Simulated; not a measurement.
**MnF2 (P4_2/mnm): electronic structure**

What is the electronic structure of MnF2 (P4_2/mnm) at the cell found before?

Program: an electronic-structure code. Level of theory: DFT r²SCAN, scalar-relativistic, plane waves, PAW. These are calculated values, not measurements.

### 1 The starting structure

It takes space group P4_2/mnm (No. 136, tetragonal). The conventional cell has a = 4.870 Å, b = 4.870 Å, c = 3.292 Å, α = 90.00°, β = 90.00°, γ = 90.00°. Mn (site symmetry mmm) is surrounded by 6 F at 2.09 to 2.13 Å. F (site symmetry m2m) has 3 Mn at 2.09 to 2.13 Å in its first shell of neighbours.

Structure file:

```
CELL_PARAMETERS angstrom
4.86957 0.00000 0.00000
0.00000 4.86957 0.00000
0.00000 0.00000 3.29179
ATOMIC_POSITIONS crystal
Mn 0.00000 0.00000 0.00000
Mn 0.50000 0.50000 0.50000
F 0.30404 0.30404 0.00000
F 0.19596 0.80404 0.50000
F 0.69596 0.69596 0.00000
F 0.80404 0.19596 0.50000
```

The moments start at Mn 4.64, -4.64 μB.

### 2 Bands and density of states at the final cell

Input file input.yaml:

```yaml
crystal:
  lattice:
    - [4.8695677651, 1.8e-08, 0.0]
    - [1.8e-08, 4.8695677651, 0.0]
    - [0.0, 0.0, 3.2917947507]
  atoms:
    - { symbol: Mn, position: [0.0, 0.0, 0.0], spin: 4.64 }
    - { symbol: Mn, position: [0.5, 0.5, 0.5], spin: -4.64 }
    - { symbol: F, position: [0.3040368534, 0.3040368534, 0.0] }
    - { symbol: F, position: [0.195963146, 0.804036854, 0.5] }
    - { symbol: F, position: [0.6959631466, 0.6959631466, 0.0] }
    - { symbol: F, position: [0.804036854, 0.195963146, 0.5] }
basis:
  ecutwfc: 500
  ecutrho_ratio: 4
kpoints:
  mp_grid: { grid: [6, 6, 8] }
  band_path:
    path:
      - [[0.0, 0.0, 0.0], [0.0, 0.5, 0.0], [0.5, 0.5, 0.0], [0.0, 0.0, 0.0], [0.0, 0.0, 0.5], [0.0, 0.5, 0.5], [0.5, 0.5, 0.5], [0.0, 0.0, 0.5]]
      - [[0.0, 0.5, 0.0], [0.0, 0.5, 0.5]]
      - [[0.5, 0.5, 0.0], [0.5, 0.5, 0.5]]
    npoints: 14
hamiltonian:
  xc: r2scan
scf:
  occupations: { method: gaussian, width: 0.05 }
  n_extra_bands: 25
output:
  forces: true
  stress: true
  eigenvalues: true
  populations: true
  dos: { projected: true, de: 0.02, nscf_kmesh: { grid: [9, 9, 12] } }
  bader: true
  write_density: true
  write_potential: true
  elf: true
  volumetric_format: npy
magnetization:
  spin_polarized: true
checkpoint:
  read: start.run
  write: ck
  compress: false
  write_wavefunctions: false
  write_every: 100000
```

The run starts from a saved state of the same cell, the folder start.run.

Command:

```
> dft run input.yaml --threads 4 --pin off --max-ram 7168MiB --backend cpu --events-out ev --progress --plain --runs-dir out
```

**Question.** What will these runs give? Wanted: pressure; gap; spin moments in spheres; Bader charges; highest ELF outside the cores.

The runs gave:

```
                     quantity                          value
                     pressure                      -0.01 GPa
                          gap  2.99 eV on the path, indirect
      spin moments in spheres              Mn 4.22, -4.22 μB
                Bader charges            Mn +1.64; F -0.82 e
highest ELF outside the cores       0.82, about 0.6 Å from F
```

Only this one magnetic order is considered here. The valence top lies at X and the conduction bottom at Γ, 2.99 eV higher: an indirect gap; the top 0.3 eV of the valence band is led by Mn 3d (77 % of the projected weight), the lowest 1 eV of the conduction band by Mn 3d (50 % of the projected weight, then Mn 4s with 39 %). Bader charges of up to 1.6 e point to largely ionic bonding. ELF agrees: its highest values form a closed shell around F. The Bader partition leaves Mn most positive, at +1.64 e. Measured lattice constant a of MnF2: 4.874 Å (quoted in “SENJU: a new time-of-flight single-crystal neutron diffractometer at J-PARC”, 2016, pmc:4762571). This calculation gives 4.870 Å (-0.1 %). The calculation is for 0 K without zero-point motion. Against the measured lattice constant c of MnF2, 3.3099 Å (a printed reference work, textbook), the calculated 3.292 Å is off by -0.5 %.

These are semilocal Kohn-Sham gaps, which aren't the measured quantity. Such gaps usually fall short of the measured ones.

**Sources of the measured values.**

“SENJU: a new time-of-flight single-crystal neutron diffractometer at J-PARC”, 2016, pmc:4762571 quotes, for a bulk crystal of MnF2: lattice constant a 4.874 Å.

From a printed reference work, textbook, for a bulk crystal of MnF2: lattice constant c 3.3099 Å.

Time and hardware: the run behind this (6 atoms in its input, 2 SCF iterations) took 39 s (wall time) on 4 threads of Intel Xeon Platinum 8488C (Sapphire Rapids), with a peak memory of 1.2 GiB. The host was shared with other jobs. The program was a development build.
